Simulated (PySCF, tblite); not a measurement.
# C₃H₂O: changes of charge

Aim: compute the changes of charge of C₃H₂O (`C#CC=O`).

Programs: tblite 0.8.0 and PySCF 2.14.0, with routines of our own; each step states its level. All values are computed. Atoms count from 0.

**Experimental background.**

Propynal (HC≡C–CHO), free molecule: measured structure, rotational constants and dipole moment

Rotational spectroscopy gives the most precise data. A least-squares fit to Fourier-transform microwave and millimetre-wave lines of the main isotopologue in the gas phase, new lines being combined with literature ones, yields A = 68035.25798 ± 0.00032 MHz, B = 4826.223741 ± 0.000022 MHz and C = 4499.591856 ± 0.000023 MHz (S reduction, Iʳ representation) [2]. An earlier fit tabulated beside it differs by about 1 kHz in A and 0.1 kHz in B and C [2]. The constants belong to the ground vibrational state, and zero-point motion changes them by far more than these uncertainties, so constants computed from an equilibrium geometry need a vibrational correction before comparison.

Electron diffraction on the gas, analysed together with microwave data, gives the individual bond lengths and angles. A reference work lists these thermal-average (r_g) distances from a 1972 study: C≡C 1.211 ± 0.006 Å, C=O 1.214 ± 0.005 Å, C–C 1.4527 ± 0.0023 Å, acetylenic C–H 1.085 ± 0.007 Å and aldehyde C–H 1.130 ± 0.006 Å [1]. The C≡C and C=O lengths differ by less than their uncertainties, whereas the aldehyde C–H bond is clearly longer than the acetylenic one.

The angles from the same study refer to the zero-point average structure: C–C=O is 124.2 ± 0.2°, O=C–H 122.1 ± 0.8° and C≡C–C 178.6 ± 0.3° [1]. The chain is thus slightly bent, with the triple bond anti to C=O [1]. Because distances and angles are averaged differently, they do not form a single consistent geometry.

For the total electric dipole moment, a reference work gives 2.47 D [3], slightly above the usual value of about 2.4 D.

Sources

[1] a printed reference work, on gas-phase structures of small organic molecules
[2] "High Spectral Resolution Observations of Propynal (HCCCHO) towards TMC-1 from the GOTHAM Large Program on the Green Bank Telescope" (2024, arXiv:2409.16435)
[3] a printed reference work, on electric dipole moments of carbon-containing molecules

The runs below aren't set against these values.

## 1. The system as given

6 atoms, charge 0, multiplicity 1; geometry from: start built from the parent or by distance geometry.

## 2. Geometry optimisation with GFN2-xTB

The job: settings as JSON, then the geometry in Å.

```
{"job": {"kind": "relax", "xc": "GFN2-xTB", "basis": "xTB"}, "charge": 0, "multiplicity": 1}
C      1.232700     0.895600     0.443100
C      0.247500     0.188500     0.174600
C     -0.859600    -0.664100    -0.073400
O     -1.450900    -0.626800    -1.221300
H      2.052800     1.507400     0.673900
H     -1.216200    -1.296600     0.732900
```

Command:

```console
$ OMP_NUM_THREADS=1 python redox_run.py task.json out
```

This one command runs all jobs of the session in turn.

Log:

```text
step      E/eV     max force
  0    -309.73652    5.394
  1    -309.61835    9.968
  2    -310.01837    3.591
  3    -310.01302    2.984
  4    -310.09078    0.313
  5    -310.09452    0.242
  6    -310.09761    0.181
  7    -310.09827    0.092
  8    -310.09860    0.067
  9    -310.09881    0.051
 10    -310.09888    0.036
 11    -310.09893    0.030
 12    -310.09900    0.038
 13    -310.09908    0.046
 14    -310.09916    0.050
 15    -310.09926    0.040
 16    -310.09936    0.047
 17    -310.09945    0.051
 18    -310.09949    0.028
 19    -310.09951    0.013
 20    -310.09952    0.011
 21    -310.09952    0.016
 22    -310.09953    0.015
 23    -310.09954    0.007
```

Step by step: (the energy doesn't fall at every step)

| step | energy from step 0 (eV) | largest force (eV/Å) |
| --- | --- | --- |
| 0 | 0.0000 | 5.3938 |
| 1 | 0.1182 | 9.9682 |
| 2 | -0.2819 | 3.5907 |
| 3 | -0.2765 | 2.9840 |
| 4 | -0.3543 | 0.3131 |
| 5 | -0.3580 | 0.2415 |
| 6 | -0.3611 | 0.1813 |
| 7 | -0.3618 | 0.0917 |
| 8 | -0.3621 | 0.0671 |
| 9 | -0.3623 | 0.0512 |
| 10 | -0.3624 | 0.0358 |
| 11 | -0.3624 | 0.0298 |
| 12 | -0.3625 | 0.0382 |
| 13 | -0.3626 | 0.0458 |
| 14 | -0.3626 | 0.0501 |
| 15 | -0.3627 | 0.0399 |
| 16 | -0.3628 | 0.0474 |
| 17 | -0.3629 | 0.0512 |
| 18 | -0.3630 | 0.0276 |
| 19 | -0.3630 | 0.0127 |
| 20 | -0.3630 | 0.0107 |
| 21 | -0.3630 | 0.0163 |
| 22 | -0.3630 | 0.0147 |
| 23 | -0.3630 | 0.0075 |

Close pairs (by a distance rule), those that changed most:

| bond | before (Å) | after (Å) | change (Å) |
| --- | --- | --- | --- |
| C2–O3 | 1.292 | 1.200 | -0.091 |
| C0–C1 | 1.242 | 1.202 | -0.040 |
| C2–H5 | 1.085 | 1.109 | +0.024 |
| C1–C2 | 1.419 | 1.431 | +0.011 |
| C0–H4 | 1.049 | 1.051 | +0.002 |

The final coordinates are the input of the step that follows.

## 3. Harmonic vibrations with GFN2-xTB

The job: settings as JSON, then the geometry in Å.

```
{"job": {"kind": "ir", "xc": "GFN2-xTB", "basis": "xTB"}, "charge": 0, "multiplicity": 1}
C      1.206443     0.882325     0.443772
C      0.256984     0.192589     0.184835
C     -0.871126    -0.630075    -0.127078
O     -1.448573    -0.654158    -1.179259
H      2.037067     1.481668     0.679624
H     -1.174549    -1.268368     0.727966
```

Log:

```text
mode    cm-1     km/mol
  1     186.0      3.22
  2     262.9      3.83
  3     571.0      6.85
  4     666.1     15.40
  5     695.2     30.24
  6     911.0      4.83
  7     960.3     44.35
  8    1353.9     23.22
  9    1754.2    276.03
 10    2232.6     62.93
 11    2747.0    105.05
 12    3372.9      5.74
ZPE 93.985  H(298)-E 108.037  G(298)-E 25.562 kJ/mol  S 276.62 J/(mol K)
```

The strongest bands and the atoms that carry them (share of the mass-weighted mode):

| cm⁻¹ | km/mol | atoms |
| --- | --- | --- |
| 571 | 6.8 | C1 31 %, H4 26 %, O3 19 %, C0 14 % |
| 666 | 15.4 | H4 78 %, C0 16 % |
| 695 | 30.2 | H4 58 %, O3 12 %, C1 12 %, C0 12 % |
| 960 | 44.4 | C2 52 %, C0 20 %, C1 12 % |
| 1354 | 23.2 | H5 85 % |
| 1754 | 276.0 | C2 59 %, O3 40 % |
| 2233 | 62.9 | C1 58 %, C0 32 % |
| 2747 | 105.0 | H5 94 % |

## 4. Optimising the geometry at PBE0-D3(BJ)/def2-SVP

Settings changed since step 3:

```diff
@@ -1,2 +1,2 @@
-{"job": {"kind": "ir", "xc": "GFN2-xTB", "basis": "xTB"}, "charge": 0, "multiplicity": 1}
+{"job": {"xc": "PBE0", "basis": "def2-SVP", "d3": "d3bj", "grid": 1, "kind": "geom"}, "charge": 0, "multiplicity": 1}
 C      1.206443     0.882325     0.443772
```

Log:

```text
step   0  E = -190.28317928  max force = 0.016142
step   1  E = -190.28442783  max force = 0.003331
step   2  E = -190.28445530  max force = 0.000414
step   3  E = -190.28445767  max force = 0.000354
optimisation converged
```

Wall time 4.5 s (1 thread of Arm Neoverse V1, shared host).

Step by step:

| step | energy from step 0 (eV) | largest force component (eV/Å) |
| --- | --- | --- |
| 0 | 0.0000 | 0.8301 |
| 1 | -0.0340 | 0.1713 |
| 2 | -0.0347 | 0.0213 |
| 3 | -0.0348 | 0.0182 |

Close pairs (by a distance rule), those that changed most:

| bond | before (Å) | after (Å) | change (Å) |
| --- | --- | --- | --- |
| C0–H4 | 1.051 | 1.076 | +0.024 |
| C1–C2 | 1.431 | 1.451 | +0.020 |
| C0–C1 | 1.202 | 1.213 | +0.011 |
| C2–H5 | 1.109 | 1.117 | +0.008 |
| C2–O3 | 1.200 | 1.203 | +0.003 |

The final coordinates are the input of the step that follows.

| at the end point | value |
| --- | --- |
| point group (found at 0.08 Å tolerance) | Cs |
| rotational constants (GHz, main isotopes) | 68.195, 4.805, 4.489 |
| dipole moment (D) | 2.80 |

## 5. Harmonic vibrations (C₃H₂O): PBE0-D3(BJ)/def2-SVP

The job: settings as JSON, then the geometry in Å.

```
{"job": {"xc": "PBE0", "basis": "def2-SVP", "d3": "d3bj", "grid": 2, "kind": "hessian"}, "charge": 0, "multiplicity": 1}
C      1.212131     0.897594     0.450973
C      0.258408     0.203570     0.168950
C     -0.879296    -0.647829    -0.124206
O     -1.424191    -0.700476    -1.195871
H      2.057854     1.518338     0.687959
H     -1.219426    -1.267117     0.740985
```

Log:

```text
coarse grid: 5584 points
cycle   1  E = -190.1263485662  dE =  5.879e-01  |g| = 7.581e-01  |ddm| = 2.819e+00
cycle   2  E = -189.6859955769  dE =  4.404e-01  |g| = 1.642e+00  |ddm| = 2.606e+00
cycle   3  E = -190.2455401218  dE = -5.595e-01  |g| = 1.103e-01  |ddm| = 1.981e+00
cycle   4  E = -190.2482598574  dE = -2.720e-03  |g| = 5.699e-02  |ddm| = 1.670e-01
cycle   5  E = -190.2490699460  dE = -8.101e-04  |g| = 1.572e-02  |ddm| = 6.059e-02
cycle   6  E = -190.2491101925  dE = -4.025e-05  |g| = 9.661e-03  |ddm| = 1.723e-02
cycle   7  E = -190.2491334183  dE = -2.323e-05  |g| = 1.814e-03  |ddm| = 7.814e-03
cycle   8  E = -190.2491340982  dE = -6.799e-07  |g| = 4.424e-04  |ddm| = 2.385e-03
final grid: 55576 points
cycle   9  E = -190.2844543112  dE =  1.788e-06  |g| = 9.467e-03  |ddm| = 1.471e-02
cycle  10  E = -190.2843935662  dE =  6.074e-05  |g| = 1.982e-02  |ddm| = 2.382e-02
cycle  11  E = -190.2844725671  dE = -7.900e-05  |g| = 6.413e-04  |ddm| = 1.714e-02
cycle  12  E = -190.2844726765  dE = -1.094e-07  |g| = 6.881e-05  |ddm| = 8.529e-04
cycle  13  E = -190.2844726770  dE = -4.879e-10  |g| = 5.687e-05  |ddm| = 1.123e-04
cycle  14  E = -190.2844726778  dE = -7.993e-10  |g| = 1.889e-05  |ddm| = 5.561e-05
cycle  15  E = -190.2844726778  dE = -8.464e-11  |g| = 5.072e-06  |ddm| = 1.811e-05
converged SCF energy = -190.2844726778

mode    cm-1
  1     217.3
  2     286.7
  3     643.1
  4     706.2
  5     762.5
  6     972.6
  7    1016.5
  8    1407.6
  9    1840.8
 10    2224.7
 11    2966.1
 12    3482.6
ZPE 98.852  H(298)-E 112.425  G(298)-E 30.802 kJ/mol  S 273.77 J/(mol K)
```

Wall time 23 s (1 thread of Arm Neoverse V1, shared host); peak memory 0.9 GiB.

Zero-point energy 98.85 kJ/mol (xTB gave 93.98).

## 6. Single point (C₃H₂O): wB97X-D3(BJ)/ma-def2-TZVP

Geometry: PBE0-D3(BJ)/def2-SVP.

The job: settings as JSON, then the geometry in Å.

```
{"job": {"kind": "sp", "xc": "wB97X", "basis": "ma-def2-TZVP", "d3": "d3bj", "grid": 2}, "charge": 0, "multiplicity": 1}
C      1.212131     0.897594     0.450973
C      0.258408     0.203570     0.168950
C     -0.879296    -0.647829    -0.124206
O     -1.424191    -0.700476    -1.195871
H      2.057854     1.518338     0.687959
H     -1.219426    -1.267117     0.740985
```

Log:

```text
coarse grid: 5584 points
cycle   1  E = -190.6436448674  dE =  6.701e-01  |g| = 8.142e-01  |ddm| = 2.367e+00
cycle   2  E = -190.5190482542  dE =  1.246e-01  |g| = 1.231e+00  |ddm| = 1.920e+00
cycle   3  E = -190.7842958997  dE = -2.652e-01  |g| = 6.059e-02  |ddm| = 1.133e+00
cycle   4  E = -190.7851299621  dE = -8.341e-04  |g| = 3.822e-02  |ddm| = 1.250e-01
cycle   5  E = -190.7854642041  dE = -3.342e-04  |g| = 1.345e-02  |ddm| = 5.276e-02
cycle   6  E = -190.7855123262  dE = -4.812e-05  |g| = 5.554e-03  |ddm| = 2.151e-02
cycle   7  E = -190.7855249287  dE = -1.260e-05  |g| = 1.484e-03  |ddm| = 9.489e-03
cycle   8  E = -190.7855265727  dE = -1.644e-06  |g| = 3.654e-04  |ddm| = 5.748e-03
final grid: 55576 points
cycle   9  E = -190.7802488231  dE = -1.939e-05  |g| = 4.451e-03  |ddm| = 1.087e-01
cycle  10  E = -190.7802463236  dE =  2.500e-06  |g| = 5.909e-03  |ddm| = 8.289e-03
cycle  11  E = -190.7802520437  dE = -5.720e-06  |g| = 2.415e-04  |ddm| = 3.782e-03
cycle  12  E = -190.7802520533  dE = -9.669e-09  |g| = 1.851e-04  |ddm| = 3.851e-04
cycle  13  E = -190.7802520618  dE = -8.471e-09  |g| = 3.410e-05  |ddm| = 1.776e-04
converged SCF energy = -190.7802520618
```

Wall time 3.1 s (1 thread of Arm Neoverse V1, shared host); peak memory 0.55 GiB.

## 7. Single point (C₃H₂O+ (doublet)): wB97X-D3(BJ)/ma-def2-TZVP

Geometry: PBE0-D3(BJ)/def2-SVP, that of another charge or spin state.

The job: settings as JSON, then the geometry in Å.

```
{"job": {"kind": "sp", "xc": "wB97X", "basis": "ma-def2-TZVP", "d3": "d3bj", "grid": 2}, "charge": 1, "multiplicity": 2}
C      1.212131     0.897594     0.450973
C      0.258408     0.203570     0.168950
C     -0.879296    -0.647829    -0.124206
O     -1.424191    -0.700476    -1.195871
H      2.057854     1.518338     0.687959
H     -1.219426    -1.267117     0.740985
```

Log:

```text
final grid: 55576 points
cycle   1  E = -190.3850786774  dE = -1.772e-09  |g| = 2.044e-05  |ddm| = 6.166e-05
converged SCF energy = -190.3850786774
```

It took 31 s on 1 thread of Arm Neoverse V1, shared host; peak memory 0.59 GiB.

## 8. Optimising the geometry with GFN2-xTB

This step treats C₃H₂O+ (doublet), labelled `[CH]=[C+]C=O` (the label fixes atoms and charge, not where charge and spin sit).

The job: settings as JSON, then the geometry in Å.

```
{"job": {"kind": "relax", "xc": "GFN2-xTB", "basis": "xTB"}, "charge": 1, "multiplicity": 2}
C      1.228400     0.891500     0.445700
C      0.247700     0.212200     0.145900
C     -0.861800    -0.655400    -0.121000
O     -1.426700    -0.685900    -1.216500
H      2.054600     1.514500     0.699300
H     -1.230400    -1.268800     0.732200
```

Log:

```text
step      E/eV     max force
  0    -294.59274    5.096
  1    -294.63031    6.168
  2    -294.86019    1.185
  3    -294.89306    0.962
  4    -294.94308    0.736
  5    -294.95491    0.412
  6    -294.96352    0.269
  7    -294.96595    0.206
  8    -294.96987    0.219
  9    -294.97253    0.269
 10    -294.97415    0.172
 11    -294.97477    0.071
 12    -294.97518    0.079
 13    -294.97580    0.145
 14    -294.97670    0.171
 15    -294.97769    0.137
 16    -294.97847    0.110
 17    -294.97900    0.065
 18    -294.97928    0.069
 19    -294.97942    0.048
 20    -294.97950    0.022
 21    -294.97955    0.027
 22    -294.97959    0.024
 23    -294.97960    0.014
 24    -294.97961    0.005
```

Relaxation path:

| step | energy from step 0 (eV) | largest force (eV/Å) |
| --- | --- | --- |
| 0 | 0.0000 | 5.0960 |
| 1 | -0.0376 | 6.1682 |
| 2 | -0.2674 | 1.1854 |
| 3 | -0.3003 | 0.9623 |
| 4 | -0.3503 | 0.7361 |
| 5 | -0.3622 | 0.4117 |
| 6 | -0.3708 | 0.2686 |
| 7 | -0.3732 | 0.2060 |
| 8 | -0.3771 | 0.2195 |
| 9 | -0.3798 | 0.2687 |
| 10 | -0.3814 | 0.1722 |
| 11 | -0.3820 | 0.0710 |
| 12 | -0.3824 | 0.0785 |
| 13 | -0.3831 | 0.1451 |
| 14 | -0.3840 | 0.1710 |
| 15 | -0.3850 | 0.1368 |
| 16 | -0.3857 | 0.1103 |
| 17 | -0.3863 | 0.0649 |
| 18 | -0.3865 | 0.0686 |
| 19 | -0.3867 | 0.0481 |
| 20 | -0.3868 | 0.0221 |
| 21 | -0.3868 | 0.0266 |
| 22 | -0.3868 | 0.0242 |
| 23 | -0.3869 | 0.0136 |
| 24 | -0.3869 | 0.0055 |

Close pairs (by a distance rule), those that changed most:

| bond | before (Å) | after (Å) | change (Å) |
| --- | --- | --- | --- |
| C2–O3 | 1.233 | 1.167 | -0.066 |
| C2–H5 | 1.114 | 1.158 | +0.044 |
| C1–C2 | 1.434 | 1.405 | -0.028 |
| C0–C1 | 1.230 | 1.212 | -0.018 |
| C0–H4 | 1.065 | 1.066 | +0.001 |

The next job starts from the end point, and lists it.

## 9. Vibrational analysis with GFN2-xTB

The job: settings as JSON, then the geometry in Å.

```
{"job": {"kind": "ir", "xc": "GFN2-xTB", "basis": "xTB"}, "charge": 1, "multiplicity": 2}
C      1.195157     0.857346     0.504454
C      0.244005     0.184561     0.169773
C     -0.856825    -0.587524    -0.238102
O     -1.504262    -0.767768    -1.192504
H      2.032511     1.485619     0.705975
H     -1.098862    -1.164173     0.736045
```

Log:

```text
mode    cm-1     km/mol
  1     218.1      6.24
  2     297.6     36.76
  3     550.1      4.66
  4     681.9     56.17
  5     690.5     68.73
  6     763.1      0.48
  7     894.5     16.29
  8    1002.2     39.29
  9    1902.6    167.26
 10    2122.9    231.58
 11    2265.4    166.04
 12    3196.1    326.17
ZPE 87.238  H(298)-E 101.263  G(298)-E 17.717 kJ/mol  S 280.22 J/(mol K)
```

The strongest bands and the atoms that carry them (share of the mass-weighted mode):

| cm⁻¹ | km/mol | atoms |
| --- | --- | --- |
| 298 | 36.8 | C1 61 %, H5 16 %, C0 15 % |
| 682 | 56.2 | H4 70 %, C0 16 % |
| 690 | 68.7 | H4 74 %, C0 13 % |
| 1002 | 39.3 | H5 70 %, C2 20 % |
| 1903 | 167.3 | C2 59 %, O3 40 % |
| 2123 | 231.6 | C1 56 %, C0 31 % |
| 2265 | 166.0 | H5 92 % |
| 3196 | 326.2 | H4 86 %, C0 13 % |

## 10. Optimising the geometry at PBE0-D3(BJ)/def2-SVP

This step treats C₃H₂O+ (doublet), labelled `[CH]=[C+]C=O` (the label fixes atoms and charge, not where charge and spin sit).

Settings changed since step 9:

```diff
@@ -1,2 +1,2 @@
-{"job": {"kind": "ir", "xc": "GFN2-xTB", "basis": "xTB"}, "charge": 1, "multiplicity": 2}
+{"job": {"xc": "PBE0", "basis": "def2-SVP", "d3": "d3bj", "grid": 1, "kind": "geom"}, "charge": 1, "multiplicity": 2}
 C      1.195157     0.857346     0.504454
```

Log:

```text
step   0  E = -189.89383549  max force = 0.054794
step   1  E = -189.90164024  max force = 0.024680
step   2  E = -189.90278996  max force = 0.006980
step   3  E = -189.90318160  max force = 0.001411
step   4  E = -189.90327306  max force = 0.001192
step   5  E = -189.90328629  max force = 0.000890
step   6  E = -189.90328308  max force = 0.000734
step   7  E = -189.90328747  max force = 0.000489
step   8  E = -189.90328804  max force = 0.000364
optimisation converged
```

Run time: 16 s. Hardware: 1 thread of Arm Neoverse V1, shared host.

Relaxation path:

| step | energy from step 0 (eV) | largest force component (eV/Å) |
| --- | --- | --- |
| 0 | 0.0000 | 2.8176 |
| 1 | -0.2124 | 1.2691 |
| 2 | -0.2437 | 0.3589 |
| 3 | -0.2543 | 0.0726 |
| 4 | -0.2568 | 0.0613 |
| 5 | -0.2572 | 0.0458 |
| 6 | -0.2571 | 0.0377 |
| 7 | -0.2572 | 0.0251 |
| 8 | -0.2572 | 0.0187 |

Distances of close pairs at the start and the end, largest changes first:

| bond | before (Å) | after (Å) | change (Å) |
| --- | --- | --- | --- |
| C2–O3 | 1.167 | 1.231 | +0.064 |
| C2–H5 | 1.158 | 1.125 | -0.032 |
| C0–H4 | 1.066 | 1.085 | +0.019 |
| C1–C2 | 1.405 | 1.388 | -0.017 |
| C0–C1 | 1.212 | 1.218 | +0.006 |

The end geometry stands in the next job.

| at the end point | value |
| --- | --- |
| point group (found at 0.08 Å tolerance) | Cs |
| rotational constants (GHz, main isotopes) | 69.550, 4.879, 4.559 |
| ⟨S²⟩ | 0.762 |

## 11. Harmonic vibrations (C3H2O+ (doublet), [CH]=[C+]C=O): PBE0-D3(BJ)/def2-SVP

The job: settings as JSON, then the geometry in Å.

```
{"job": {"xc": "PBE0", "basis": "def2-SVP", "d3": "d3bj", "grid": 2, "kind": "hessian"}, "charge": 1, "multiplicity": 2}
C      1.200291     0.954717     0.267743
C      0.247236     0.208996     0.129043
C     -0.833524    -0.654612     0.016717
O     -1.483718    -0.852044    -1.010339
H      2.048943     1.620957     0.386673
H     -1.206611    -1.256431     0.891453
```

Log:

```text
coarse grid: 5584 points
cycle   1  E = -189.6610607122  dE =  1.060e+00  |g| = 5.749e-01  |ddm| = 1.998e+00
cycle   2  E = -187.1932800759  dE =  2.468e+00  |g| = 2.026e+00  |ddm| = 2.021e+00
cycle   3  E = -189.7953152642  dE = -2.602e+00  |g| = 2.358e-01  |ddm| = 1.869e+00
cycle   4  E = -189.7302038517  dE =  6.511e-02  |g| = 4.674e-01  |ddm| = 8.157e-01
cycle   5  E = -189.8074816912  dE = -7.728e-02  |g| = 3.094e-01  |ddm| = 2.118e-01
cycle   6  E = -189.8165141050  dE = -9.032e-03  |g| = 2.791e-01  |ddm| = 6.766e-02
cycle   7  E = -189.8372434923  dE = -2.073e-02  |g| = 2.108e-01  |ddm| = 1.168e-01
cycle   8  E = -189.8538043275  dE = -1.656e-02  |g| = 1.421e-01  |ddm| = 1.389e-01
cycle   9  E = -189.8649820673  dE = -1.118e-02  |g| = 6.890e-02  |ddm| = 1.732e-01
cycle  10  E = -189.8678332141  dE = -2.851e-03  |g| = 2.281e-02  |ddm| = 1.578e-01
cycle  11  E = -189.8682685568  dE = -4.353e-04  |g| = 2.256e-03  |ddm| = 4.176e-02
cycle  12  E = -189.8682797960  dE = -1.124e-05  |g| = 6.432e-04  |ddm| = 8.433e-03
cycle  13  E = -189.8682827569  dE = -2.961e-06  |g| = 3.668e-04  |ddm| = 5.021e-03
final grid: 55576 points
cycle  14  E = -189.9032782788  dE = -5.240e-06  |g| = 4.504e-03  |ddm| = 1.032e-02
cycle  15  E = -189.9032540853  dE =  2.419e-05  |g| = 8.620e-03  |ddm| = 9.668e-03
cycle  16  E = -189.9032876989  dE = -3.361e-05  |g| = 5.697e-04  |ddm| = 6.548e-03
cycle  17  E = -189.9032878714  dE = -1.725e-07  |g| = 3.897e-04  |ddm| = 7.009e-04
cycle  18  E = -189.9032879984  dE = -1.270e-07  |g| = 1.525e-04  |ddm| = 4.214e-04
cycle  19  E = -189.9032881076  dE = -1.092e-07  |g| = 7.491e-05  |ddm| = 6.791e-04
cycle  20  E = -189.9032881506  dE = -4.302e-08  |g| = 2.609e-05  |ddm| = 5.949e-04
cycle  21  E = -189.9032881546  dE = -3.978e-09  |g| = 1.663e-05  |ddm| = 1.946e-04
cycle  22  E = -189.9032881550  dE = -3.489e-10  |g| = 5.227e-06  |ddm| = 4.035e-05
cycle  23  E = -189.9032881550  dE = -6.798e-11  |g| = 1.707e-06  |ddm| = 1.831e-05
converged SCF energy = -189.9032881550

mode    cm-1
  1     171.3
  2     264.5
  3     441.2
  4     754.0
  5     849.6
  6     900.6
  7    1014.5
  8    1156.7
  9    1601.7
 10    2216.5
 11    2894.0
 12    3402.0
ZPE 93.707  H(298)-E 107.862  G(298)-E 23.387 kJ/mol  S 283.33 J/(mol K)
```

Run time: 46 s. Hardware: 1 thread of Arm Neoverse V1, shared host; peak memory 1 GiB.

Zero-point energy 93.71 kJ/mol (xTB gave 87.24).

## 12. Single point (C3H2O): wB97X-D3(BJ)/ma-def2-TZVP

Geometry: PBE0-D3(BJ)/def2-SVP, that of another charge or spin state.

The job: settings as JSON, then the geometry in Å.

```
{"job": {"kind": "sp", "xc": "wB97X", "basis": "ma-def2-TZVP", "d3": "d3bj", "grid": 2}, "charge": 0, "multiplicity": 1}
C      1.200291     0.954717     0.267743
C      0.247236     0.208996     0.129043
C     -0.833524    -0.654612     0.016717
O     -1.483718    -0.852044    -1.010339
H      2.048943     1.620957     0.386673
H     -1.206611    -1.256431     0.891453
```

Log:

```text
coarse grid: 5584 points
cycle   1  E = -190.6267526636  dE =  6.975e-01  |g| = 8.343e-01  |ddm| = 2.387e+00
cycle   2  E = -190.4648939376  dE =  1.619e-01  |g| = 1.318e+00  |ddm| = 2.801e+00
cycle   3  E = -190.7781272203  dE = -3.132e-01  |g| = 5.958e-02  |ddm| = 1.843e+00
cycle   4  E = -190.7790200286  dE = -8.928e-04  |g| = 3.730e-02  |ddm| = 1.362e-01
cycle   5  E = -190.7793433721  dE = -3.233e-04  |g| = 1.307e-02  |ddm| = 5.199e-02
cycle   6  E = -190.7793909739  dE = -4.760e-05  |g| = 6.428e-03  |ddm| = 2.584e-02
cycle   7  E = -190.7794065964  dE = -1.562e-05  |g| = 1.772e-03  |ddm| = 1.082e-02
cycle   8  E = -190.7794089173  dE = -2.321e-06  |g| = 4.535e-04  |ddm| = 7.383e-03
final grid: 55576 points
cycle   9  E = -190.7736783028  dE = -1.874e-05  |g| = 4.386e-03  |ddm| = 9.165e-02
cycle  10  E = -190.7736755627  dE =  2.740e-06  |g| = 5.939e-03  |ddm| = 9.053e-03
cycle  11  E = -190.7736814437  dE = -5.881e-06  |g| = 2.646e-04  |ddm| = 4.758e-03
cycle  12  E = -190.7736814590  dE = -1.522e-08  |g| = 1.692e-04  |ddm| = 3.982e-04
cycle  13  E = -190.7736814664  dE = -7.433e-09  |g| = 4.067e-05  |ddm| = 1.611e-04
converged SCF energy = -190.7736814664
```

It took 3.1 s on 1 thread of Arm Neoverse V1, shared host; peak memory 0.56 GiB.

[end of part 1 of 3]
